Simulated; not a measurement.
# YO radical: energies up the ladder

Wanted for YO radical: energies up the ladder. Spin multiplicity 2.

Method: the levels named in each step.

**The experiment to reproduce.**

Laser absorption on laser-ablated YO in a cryogenic helium buffer-gas cell places the line from X²Σ (v=0, N=0, G=1) to the negative-parity level of A′²Δ₃/₂ (v=0) at 434.70310 ± 0.00003 THz [5]. This is a single resolved line between ground vibrational levels, not a vertical excitation energy. Spin-orbit coupling puts the ²Δ₃/₂ component roughly 5 THz below the centre of the ²Δ term, which is what a scalar-relativistic calculation gives. The separation of the lines from N=0 and N=2 yields B₀ = 11.61 GHz for the ground state, in agreement with the rotational splitting already known [5].

Gas-phase molecular spectroscopy, as compiled in a reference work, gives equilibrium constants for X²Σ⁺: ωₑ = 861.46 cm⁻¹, Bₑ = 0.3889 cm⁻¹ and rₑ = 1.788 Å [1]. Another compilation has a bond length of 1.790 Å [3].

Matrix spectroscopy of vapour trapped in argon or neon, compiled from work of 1967, puts the ground-state stretch at 853 cm⁻¹ [2]. Anharmonicity, if this is the fundamental, and the host may both contribute to the difference from the gas-phase harmonic value. For the excited states, ωₑ is 812 cm⁻¹ in A²Π₃/₂ and 772 cm⁻¹ in B²Σ [2].

For the dissociation energy, reference works list 7.3 eV, dating from 1967 [4], and 168.5 kcal/mol [3], which are equivalent within rounding. Zero-point energy and the spin-orbit stabilisation of the separated atoms each lower a dissociation energy measured from v=0 by about 0.05 eV relative to a static, spin-orbit-free calculation.

For the magnetic g-tensor, a compiled value of g∥ − 2 is (30 ± 20) × 10⁻⁴ [6], which includes the free-electron value within its uncertainty.

Sources

[1] a printed reference work, on spectroscopic constants of diatomic molecules
[2] a printed reference work, on spectra of matrix-isolated diatomic molecules
[3] a printed reference work, on bonding in diatomic transition metal molecules
[4] a printed reference work, on flame emission and atomic absorption spectrometry
[5] "Prospects for a Narrow Line MOT in YO" (2015, arXiv:1501.05326)
[6] a printed reference work, on relativistic calculation of molecular electronic g-tensors

The values used for the comparison:

A printed reference work, data compilation reports, for the gas of OY: rotational constant 0.3889 cm⁻¹.

From Liu, Meijer, Perez-Rios, Phys. Chem. Chem. Phys. 22 (2020) 24191, for the gas of OY: dipole moment 4.524 D.

The runs below are set against these values where they give the same quantity.

## 1. The system as given

Bond lengths: O1–Y2 1.886 Å.

As a file:

```xyz
2

O     0.0000    0.0000    0.0000
Y     0.0000    0.0000    1.8859
```

## 2. A rough first relaxation, PBE-D4/def2-SVP

This run stands in another session on the same molecule. It ended at:

```xyz
2

O     0.0000    0.0000    0.0379
Y     0.0000    0.0000    1.8479
```

## 3. Relaxation, PBE0-D4/def2-TZVPP

This run stands in another session on the same molecule. It ended at:

```xyz
2

O     0.0000    0.0000    0.0521
Y     0.0000    0.0000    1.8337
```

## 4. Frequencies, PBE0-D4/def2-TZVPP

The input, input.yaml:

```yaml
crystal:
  periodic: [false, false, false]
  atoms:
    - { symbol: O, position_ang: [0.0, 0.0, 0.05214878] }
    - { symbol: "Y", position_ang: [0.0, 0.0, 1.83371122] }
magnetization:
  spin_polarized: true
  initial_magnetization: 1
basis:
  gaussian: { orbitals: def2-TZVPP }
hamiltonian:
  xc: pbe0
  dispersion: d4
phonons: {}
```

Run with:

```console
dft run input.yaml --threads 2 --pin off --max-ram 5120MiB --backend cpu --events-out ev --progress --plain --runs-dir out
```

What it wrote (excerpt; [...] marks lines left out):

```text
Warning: RAYON_NUM_THREADS=2 ignored (pool sized by the plan → 2); use --threads N
[...]
Functional definition: PBE0
[...]
518 factors; their error is unknown
[...]
mean field -3088.22463900 eV, -113.4901622095 hartree, gradient 3.2e-5 eV, S^2 0.751924; 1 other end points of the search recorded, 0 dependent functions left out
[...]
reference -3088.22467065 eV, -113.4901633724 hartree; 10, 9 occupied and 77, 78 virtual orbitals, 518 factors
[...]
518 factors; their error is unknown
mean field -3088.22463902 eV, -113.4901622100 hartree, gradient 1.1e-6 eV, S^2 0.751924; 0 other end points of the search recorded, 0 dependent functions left out
[...]
reference -3088.22467066 eV, -113.4901633729 hartree; 10, 9 occupied and 77, 78 virtual orbitals, 518 factors
[...]
518 factors; their error is unknown
[...]
mean field -3088.22463902 eV, -113.4901622100 hartree, gradient 1.1e-6 eV, S^2 0.751924; 0 other end points of the search recorded, 0 dependent functions left out
[...]
reference -3088.22467066 eV, -113.4901633729 hartree; 10, 9 occupied and 77, 78 virtual orbitals, 518 factors
[...]
518 factors; their error is unknown
mean field -3088.22463902 eV, -113.4901622100 hartree, gradient 1.1e-6 eV, S^2 0.751924; 0 other end points of the search recorded, 0 dependent functions left out
[...]
reference -3088.22467066 eV, -113.4901633729 hartree; 10, 9 occupied and 77, 78 virtual orbitals, 518 factors
[...]
518 factors; their error is unknown
[...]
reference -3088.22467066 eV, -113.4901633729 hartree; 10, 9 occupied and 77, 78 virtual orbitals, 518 factors
[...]
518 factors; their error is unknown
mean field -3088.22463902 eV, -113.4901622100 hartree, gradient 1.1e-6 eV, S^2 0.751924; 0 other end points of the search recorded, 0 dependent functions left out
[...]
reference -3088.22467066 eV, -113.4901633729 hartree; 10, 9 occupied and 77, 78 virtual orbitals, 518 factors
[...]
518 factors; their error is unknown
mean field -3088.22463902 eV, -113.4901622100 hartree, gradient 1.1e-6 eV, S^2 0.751924; 0 other end points of the search recorded, 0 dependent functions left out
[...]
reference -3088.22467066 eV, -113.4901633729 hartree; 10, 9 occupied and 77, 78 virtual orbitals, 518 factors
[...]
518 factors; their error is unknown
[...]
mean field -3088.22453310 eV, -113.4901583178 hartree, gradient 2.6e-6 eV, S^2 0.751939; 0 other end points of the search recorded, 0 dependent functions left out
[...]
reference -3088.22456476 eV, -113.4901594811 hartree; 10, 9 occupied and 77, 78 virtual orbitals, 518 factors
[...]
518 factors; their error is unknown
mean field -3088.22449365 eV, -113.4901568679 hartree, gradient 2.6e-6 eV, S^2 0.751909; 0 other end points of the search recorded, 0 dependent functions left out
[...]
reference -3088.22452528 eV, -113.4901580303 hartree; 10, 9 occupied and 77, 78 virtual orbitals, 518 factors
Total energy: -3088.26390360 eV, -113.4916051570 hartree
Atom 0 at     0.000000     0.000000     0.052149 Å, force    -0.000000    -0.000000    -0.000002 eV/Å
Atom 1 at     0.000000     0.000000     1.833711 Å, force     0.000000     0.000000     0.000002 eV/Å
Dipole moment:    -0.000000    -0.000000     0.941469 e Å
Vibrations: 897.77 cm⁻¹, zero-point energy 0.055655 eV
```

It took 21 s on 2 threads of Intel Xeon at 2.70GHz, shared host; peak memory 0.17 GiB.

Harmonic frequencies (cm⁻¹; negative: imaginary): 898.

## 5. Single point, PBE-D4/def2-TZVPP

input.yaml: that of step 4 with these lines changed.

```diff
@@ -11,4 +11,3 @@
 hamiltonian:
-  xc: pbe0
+  xc: pbe
   dispersion: d4
-phonons: {}
```

Run with:

```console
dft run input.yaml --threads 2 --pin off --max-ram 5120MiB --backend cpu --events-out ev --progress --plain --runs-dir out
```

What it wrote:

```text
Warning: RAYON_NUM_THREADS=2 ignored (pool sized by the plan → 2); use --threads N
Engine: dft, x86_64-unknown-linux-gnu
Functional definition: PBE
  parameter kappa = 0.804
  parameter beta = 0.06672455060314922
  exchange = pbe_x(kappa = kappa, mu = beta*pi^2/3)
  correlation = pbe_c(beta = beta)
500 factors; their error is unknown
mean field evaluation 1: about -3073.4903 eV, gradient 6.4e1 eV
mean field evaluation 2: about -2804.6023 eV, gradient 1.7e2 eV
mean field evaluation 4: about -3085.9638 eV, gradient 2.6e1 eV
mean field evaluation 8: about -3088.9996 eV, gradient 1.1e-1 eV
mean field evaluation 16: about -3088.9977 eV, gradient 9.8e-5 eV
mean field -3088.99773564 eV, -113.5185729868 hartree, gradient 1.5e-5 eV, S^2 0.751992; 1 other end points of the search recorded, 0 dependent functions left out
reference -3088.99777715 eV, -113.5185745122 hartree; 10, 9 occupied and 77, 78 virtual orbitals, 500 factors
Total energy: -3089.04492563 eV, -113.5203071869 hartree
```

Run time: 1.6 s. Hardware: 2 threads of Intel Xeon at 2.70GHz, shared host; peak memory 0.15 GiB.

## 6. Single point, r2SCAN-D4/def2-TZVPP

input.yaml: that of step 5 with these lines changed.

```diff
@@ -11,3 +11,3 @@
 hamiltonian:
-  xc: pbe
+  xc: r2scan
   dispersion: d4
```

Run with:

```console
dft run input.yaml --threads 2 --pin off --max-ram 5120MiB --backend cpu --events-out ev --progress --plain --runs-dir out
```

What it wrote:

```text
Warning: RAYON_NUM_THREADS=2 ignored (pool sized by the plan → 2); use --threads N
Engine: dft, x86_64-unknown-linux-gnu
Functional definition: r2SCAN
  parameter k0 = 0.174
  parameter k1 = 0.065
  parameter a1 = 4.9479
  exchange = r2scan_x(k0 = k0, k1 = k1, a1 = a1)
  correlation = r2scan_c
500 factors; their error is unknown
mean field evaluation 1: about -3075.9930 eV, gradient 6.1e1 eV
mean field evaluation 2: about -2836.9984 eV, gradient 1.5e2 eV
mean field evaluation 4: about -3089.1108 eV, gradient 1.5e1 eV
mean field evaluation 8: about -3090.1929 eV, gradient 4.9e-2 eV
mean field evaluation 16: about -3090.1912 eV, gradient 1.3e-4 eV
mean field -3090.19119935 eV, -113.5624319693 hartree, gradient 3.4e-5 eV, S^2 0.753167; 1 other end points of the search recorded, 0 dependent functions left out
reference -3090.19122707 eV, -113.5624329879 hartree; 10, 9 occupied and 77, 78 virtual orbitals, 500 factors
Total energy: -3090.19981032 eV, -113.5627484165 hartree
```

It took 4.4 s on 2 threads of Intel Xeon at 2.70GHz, shared host; peak memory 0.2 GiB.

## 7. Single point, B3LYP-D4/def2-TZVPP

input.yaml: that of step 6 with these lines changed.

```diff
@@ -11,3 +11,3 @@
 hamiltonian:
-  xc: r2scan
+  xc: { name: B3LYP }
   dispersion: d4
```

Run with:

```console
dft run input.yaml --threads 2 --pin off --max-ram 5120MiB --backend cpu --events-out ev --progress --plain --runs-dir out
```

What it wrote:

```text
Warning: RAYON_NUM_THREADS=2 ignored (pool sized by the plan → 2); use --threads N
Engine: dft, x86_64-unknown-linux-gnu
Functional definition: B3LYP
  parameter a0 = 0.2
  parameter ax = 0.72
  parameter ac = 0.81
  exchange = (1 - a0 - ax)*slater_x + ax*b88_x + a0*exact_x
  correlation = (1 - ac)*vwn_rpa_c + ac*lyp_c
518 factors; their error is unknown
mean field evaluation 1: about -3076.6312 eV, gradient 6.2e1 eV
mean field evaluation 2: about -2842.1706 eV, gradient 1.5e2 eV
mean field evaluation 4: about -3090.7173 eV, gradient 8.9e0 eV
mean field evaluation 8: about -3091.1372 eV, gradient 9.2e-2 eV
mean field evaluation 16: about -3091.1373 eV, gradient 8.6e-5 eV
mean field -3091.13734441 eV, -113.5972021588 hartree, gradient 8.6e-5 eV, S^2 0.750787; 1 other end points of the search recorded, 0 dependent functions left out
reference -3091.13752929 eV, -113.5972089531 hartree; 10, 9 occupied and 77, 78 virtual orbitals, 518 factors
Total energy: -3091.21690478 eV, -113.6001259486 hartree
```

Run time: 2.5 s. Hardware: 2 threads of Intel Xeon at 2.70GHz, shared host; peak memory 0.16 GiB.

## 8. Single point, wB97M-V/def2-TZVPP

input.yaml: that of step 7 with these lines changed.

```diff
@@ -11,3 +11,2 @@
 hamiltonian:
-  xc: { name: B3LYP }
-  dispersion: d4
+  xc: { name: wB97M-V }
```

Run with:

```console
dft run input.yaml --threads 2 --pin off --max-ram 5120MiB --backend cpu --events-out ev --progress --plain --runs-dir out
```

What it wrote (excerpt; [...] marks lines left out):

```text
Warning: RAYON_NUM_THREADS=2 ignored (pool sized by the plan → 2); use --threads N
[...]
Functional definition: wB97M-V
[...]
  gx(w, u) = 1 - cx + cx01*u + cx10*w
  gss(w, u) = css00 + css04*u^4 + css10*w + css20*w^2 + css43*w^4*u^3
  gos(w, u) = cos00 + cos10*w + (cos20 + cos21*u)*w^2 + (cos60 + cos61*u)*w^6
[...]
      + integral(e_c_pw_mod_opposite_spin*gos(b97_w_opposite, b97_u_opposite)) + vv10(b, c)
500 factors; their error is unknown
151 factors; integrals over basis functions are off by at most 9.1e-5 eV
[...]
mean field -3087.98305295 eV, -113.4812840857 hartree, gradient 3.9e-5 eV, S^2 0.750402; 1 other end points of the search recorded, 0 dependent functions left out
reference -3087.98309551 eV, -113.4812856500 hartree; 10, 9 occupied and 77, 78 virtual orbitals, 500 factors
Total energy: -3087.98309551 eV, -113.4812856500 hartree
```

It took 8.7 s on 2 threads of Intel Xeon at 2.70GHz, shared host; peak memory 0.31 GiB.

## 9. Single point, B2PLYP/def2-TZVPP

input.yaml: that of step 8 with these lines changed.

```diff
@@ -11,2 +11,2 @@
 hamiltonian:
-  xc: { name: wB97M-V }
+  xc: { name: B2PLYP }
```

Run with:

```console
dft run input.yaml --threads 2 --pin off --max-ram 5120MiB --backend cpu --events-out ev --progress --plain --runs-dir out
```

What it wrote (excerpt; [...] marks lines left out):

```text
Warning: RAYON_NUM_THREADS=2 ignored (pool sized by the plan → 2); use --threads N
[...]
Functional definition: B2PLYP
[...]
585 factors; integrals over basis functions are off by at most 1.4e-3 eV
[...]
mean field -3082.89283895 eV, -113.2942221714 hartree, gradient 8.8e-6 eV, S^2 0.751181; 0 other end points of the search recorded, 0 dependent functions left out
1 core orbitals not correlated: weight in the atoms' cores, before any rotation towards them, 1.000 or more for the frozen orbitals, at most 0.000 for the correlated occupied ones
reference -3082.89295547 eV, -113.2942264535 hartree; 9, 8 occupied and 77, 78 virtual orbitals, 585 factors
second order -16.92591418 eV of doubles, -0.00000000 eV of singles
Total energy: -3087.46295230 eV, -113.4621707393 hartree
```

Run time: 4.5 s. Hardware: 2 threads of Intel Xeon at 2.70GHz, shared host; peak memory 0.2 GiB.

## 10. Single point, LDA/def2-TZVPP

input.yaml: that of step 9 with these lines changed.

```diff
@@ -11,2 +11,2 @@
 hamiltonian:
-  xc: { name: B2PLYP }
+  xc: lda
```

Run with:

```console
dft run input.yaml --threads 2 --pin off --max-ram 5120MiB --backend cpu --events-out ev --progress --plain --runs-dir out
```

What it wrote:

```text
Warning: RAYON_NUM_THREADS=2 ignored (pool sized by the plan → 2); use --threads N
Engine: dft, x86_64-unknown-linux-gnu
Functional definition: SPW92
  exchange = slater_x
  correlation = pw_c
500 factors; their error is unknown
mean field evaluation 1: about -3058.2689 eV, gradient 6.4e1 eV
mean field evaluation 2: about -2791.3009 eV, gradient 1.7e2 eV
mean field evaluation 4: about -3071.0427 eV, gradient 2.3e1 eV
mean field evaluation 8: about -3073.4826 eV, gradient 1.7e-1 eV
mean field evaluation 16: about -3073.4810 eV, gradient 3.6e-5 eV
mean field -3073.48100561 eV, -112.9483436758 hartree, gradient 3.2e-5 eV, S^2 0.751895; 0 other end points of the search recorded, 0 dependent functions left out
reference -3073.48104227 eV, -112.9483450230 hartree; 10, 9 occupied and 77, 78 virtual orbitals, 500 factors
Total energy: -3073.48104227 eV, -112.9483450230 hartree
```

Run time: 1.1 s. Hardware: 2 threads of Intel Xeon at 2.70GHz, shared host; peak memory 0.14 GiB.

## 11. Single point, PBE0-D4/def2-SVP

input.yaml: that of step 10 with these lines changed.

```diff
@@ -9,4 +9,5 @@
 basis:
-  gaussian: { orbitals: def2-TZVPP }
+  gaussian: { orbitals: def2-SVP }
 hamiltonian:
-  xc: lda
+  xc: pbe0
+  dispersion: d4
```

Run with:

```console
dft run input.yaml --threads 2 --pin off --max-ram 5120MiB --backend cpu --events-out ev --progress --plain --runs-dir out
```

What it wrote:

```text
Warning: RAYON_NUM_THREADS=2 ignored (pool sized by the plan → 2); use --threads N
Engine: dft, x86_64-unknown-linux-gnu
Functional definition: PBE0
  parameter a = 0.25
  parameter kappa = 0.804
  parameter beta = 0.06672455060314922
  exchange = (1 - a)*pbe_x(kappa = kappa, mu = beta*pi^2/3) + a*exact_x
  correlation = pbe_c(beta = beta)
441 factors; integrals over basis functions are off by at most 4.9e-4 eV
mean field evaluation 1: about -3073.1957 eV, gradient 5.3e1 eV
mean field evaluation 2: about -2867.5090 eV, gradient 1.5e2 eV
mean field evaluation 4: about -3085.1816 eV, gradient 4.6e0 eV
mean field evaluation 8: about -3085.3505 eV, gradient 1.2e-1 eV
mean field evaluation 16: about -3085.3507 eV, gradient 1.0e-4 eV
mean field -3085.35072207 eV, -113.3845477102 hartree, gradient 1.0e-5 eV, S^2 0.751892; 1 other end points of the search recorded, 0 dependent functions left out
reference -3085.35074823 eV, -113.3845486717 hartree; 10, 9 occupied and 35, 36 virtual orbitals, 441 factors
Total energy: -3085.38998119 eV, -113.3859904563 hartree
```

It took 1.9 s on 2 threads of Intel Xeon at 2.70GHz, shared host; peak memory 0.12 GiB.

## 12. Single point, PBE-D4/def2-SVP

input.yaml: that of step 11 with these lines changed.

```diff
@@ -11,3 +11,3 @@
 hamiltonian:
-  xc: pbe0
+  xc: pbe
   dispersion: d4
```

Run with:

```console
dft run input.yaml --threads 2 --pin off --max-ram 5120MiB --backend cpu --events-out ev --progress --plain --runs-dir out
```

What it wrote:

```text
Warning: RAYON_NUM_THREADS=2 ignored (pool sized by the plan → 2); use --threads N
Engine: dft, x86_64-unknown-linux-gnu
Functional definition: PBE
  parameter kappa = 0.804
  parameter beta = 0.06672455060314922
  exchange = pbe_x(kappa = kappa, mu = beta*pi^2/3)
  correlation = pbe_c(beta = beta)
432 factors; their error is unknown
mean field evaluation 1: about -3072.4265 eV, gradient 5.8e1 eV
mean field evaluation 2: about -2814.0699 eV, gradient 1.6e2 eV
mean field evaluation 4: about -3084.4900 eV, gradient 1.9e1 eV
mean field evaluation 8: about -3086.1600 eV, gradient 9.6e-2 eV
mean field evaluation 16: about -3086.1500 eV, gradient 2.2e-5 eV
mean field -3086.15002968 eV, -113.4139217231 hartree, gradient 2.0e-5 eV, S^2 0.751878; 2 other end points of the search recorded, 0 dependent functions left out
reference -3086.15006403 eV, -113.4139229853 hartree; 10, 9 occupied and 35, 36 virtual orbitals, 432 factors
Total energy: -3086.19721251 eV, -113.4156556600 hartree
```

Run time: 1.5 s. Hardware: 2 threads of Intel Xeon at 2.70GHz, shared host; peak memory 0.12 GiB.

## 13. The cation of multiplicity 1 at the same geometry, PBE0-D4/def2-TZVPP

The input, input.yaml:

```yaml
crystal:
  periodic: [false, false, false]
  atoms:
    - { symbol: O, position_ang: [0.0, 0.0, 0.05214878] }
    - { symbol: "Y", position_ang: [0.0, 0.0, 1.83371122] }
total_charge: 1
basis:
  gaussian: { orbitals: def2-TZVPP }
hamiltonian:
  xc: pbe0
  dispersion: d4
```

Run with:

```console
dft run input.yaml --threads 2 --pin off --max-ram 5120MiB --backend cpu --events-out ev --progress --plain --runs-dir out
```

What it wrote:

```text
Warning: RAYON_NUM_THREADS=2 ignored (pool sized by the plan → 2); use --threads N
Engine: dft, x86_64-unknown-linux-gnu
Functional definition: PBE0
  parameter a = 0.25
  parameter kappa = 0.804
  parameter beta = 0.06672455060314922
  exchange = (1 - a)*pbe_x(kappa = kappa, mu = beta*pi^2/3) + a*exact_x
  correlation = pbe_c(beta = beta)
518 factors; their error is unknown
mean field evaluation 1: about -3044.5711 eV, gradient 1.4e2 eV
mean field evaluation 2: about -2714.9062 eV, gradient 2.6e2 eV
mean field evaluation 4: about -3081.4553 eV, gradient 1.6e1 eV
mean field evaluation 8: about -3082.0062 eV, gradient 7.2e-2 eV
mean field evaluation 16: about -3082.0306 eV, gradient 1.5e-5 eV
mean field -3082.03055862 eV, -113.2625339541 hartree, gradient 1.5e-5 eV, S^2 0.000000; 0 other end points of the search recorded, 0 dependent functions left out
reference -3082.03059615 eV, -113.2625353331 hartree; 9, 9 occupied and 78, 78 virtual orbitals, 518 factors
Total energy: -3082.06139373 eV, -113.2636671232 hartree
```

Run time: 1.1 s. Hardware: 2 threads of Intel Xeon at 2.70GHz, shared host; peak memory 0.13 GiB.

## 14. The cation of multiplicity 1 at the same geometry, PBE-D4/def2-TZVPP

input.yaml: that of step 13 with these lines changed.

```diff
@@ -9,3 +9,3 @@
 hamiltonian:
-  xc: pbe0
+  xc: pbe
   dispersion: d4
```

Run with:

```console
dft run input.yaml --threads 2 --pin off --max-ram 5120MiB --backend cpu --events-out ev --progress --plain --runs-dir out
```

What it wrote:

```text
Warning: RAYON_NUM_THREADS=2 ignored (pool sized by the plan → 2); use --threads N
Engine: dft, x86_64-unknown-linux-gnu
Functional definition: PBE
  parameter kappa = 0.804
  parameter beta = 0.06672455060314922
  exchange = pbe_x(kappa = kappa, mu = beta*pi^2/3)
  correlation = pbe_c(beta = beta)
500 factors; their error is unknown
mean field evaluation 1: about -3038.5440 eV, gradient 1.6e2 eV
mean field evaluation 2: about -2636.2635 eV, gradient 2.2e2 eV
mean field evaluation 4: about -3036.8659 eV, gradient 1.6e2 eV
mean field evaluation 8: about -3079.4750 eV, gradient 4.2e1 eV
mean field evaluation 16: about -3082.7792 eV, gradient 1.3e-4 eV
mean field -3082.77922838 eV, -113.2900470603 hartree, gradient 1.4e-5 eV, S^2 0.000000; 0 other end points of the search recorded, 0 dependent functions left out
reference -3082.77927816 eV, -113.2900488895 hartree; 9, 9 occupied and 78, 78 virtual orbitals, 500 factors
Total energy: -3082.81628936 eV, -113.2914090261 hartree
```

It took 0.93 s on 2 threads of Intel Xeon at 2.70GHz, shared host; peak memory 0.11 GiB.

## 15. The cation of multiplicity 1 at the same geometry, r2SCAN-D4/def2-TZVPP

input.yaml: that of step 14 with these lines changed.

```diff
@@ -9,3 +9,3 @@
 hamiltonian:
-  xc: pbe
+  xc: r2scan
   dispersion: d4
```

Run with:

```console
dft run input.yaml --threads 2 --pin off --max-ram 5120MiB --backend cpu --events-out ev --progress --plain --runs-dir out
```

What it wrote:

```text
Warning: RAYON_NUM_THREADS=2 ignored (pool sized by the plan → 2); use --threads N
Engine: dft, x86_64-unknown-linux-gnu
Functional definition: r2SCAN
  parameter k0 = 0.174
  parameter k1 = 0.065
  parameter a1 = 4.9479
  exchange = r2scan_x(k0 = k0, k1 = k1, a1 = a1)
  correlation = r2scan_c
500 factors; their error is unknown
mean field evaluation 1: about -3044.2406 eV, gradient 1.5e2 eV
mean field evaluation 2: about -2686.5602 eV, gradient 2.5e2 eV
mean field evaluation 4: about -3083.5932 eV, gradient 1.7e1 eV
mean field evaluation 8: about -3084.0672 eV, gradient 2.3e-1 eV
mean field evaluation 16: about -3084.0657 eV, gradient 2.6e-5 eV
mean field -3084.06570538 eV, -113.3373242179 hartree, gradient 2.6e-5 eV, S^2 0.000000; 0 other end points of the search recorded, 0 dependent functions left out
reference -3084.06572265 eV, -113.3373248525 hartree; 9, 9 occupied and 78, 78 virtual orbitals, 500 factors
Total energy: -3084.07246044 eV, -113.3375724616 hartree
```

Run time: 2.2 s. Hardware: 2 threads of Intel Xeon at 2.70GHz, shared host; peak memory 0.13 GiB.

(Continued in part 2 of 2.)
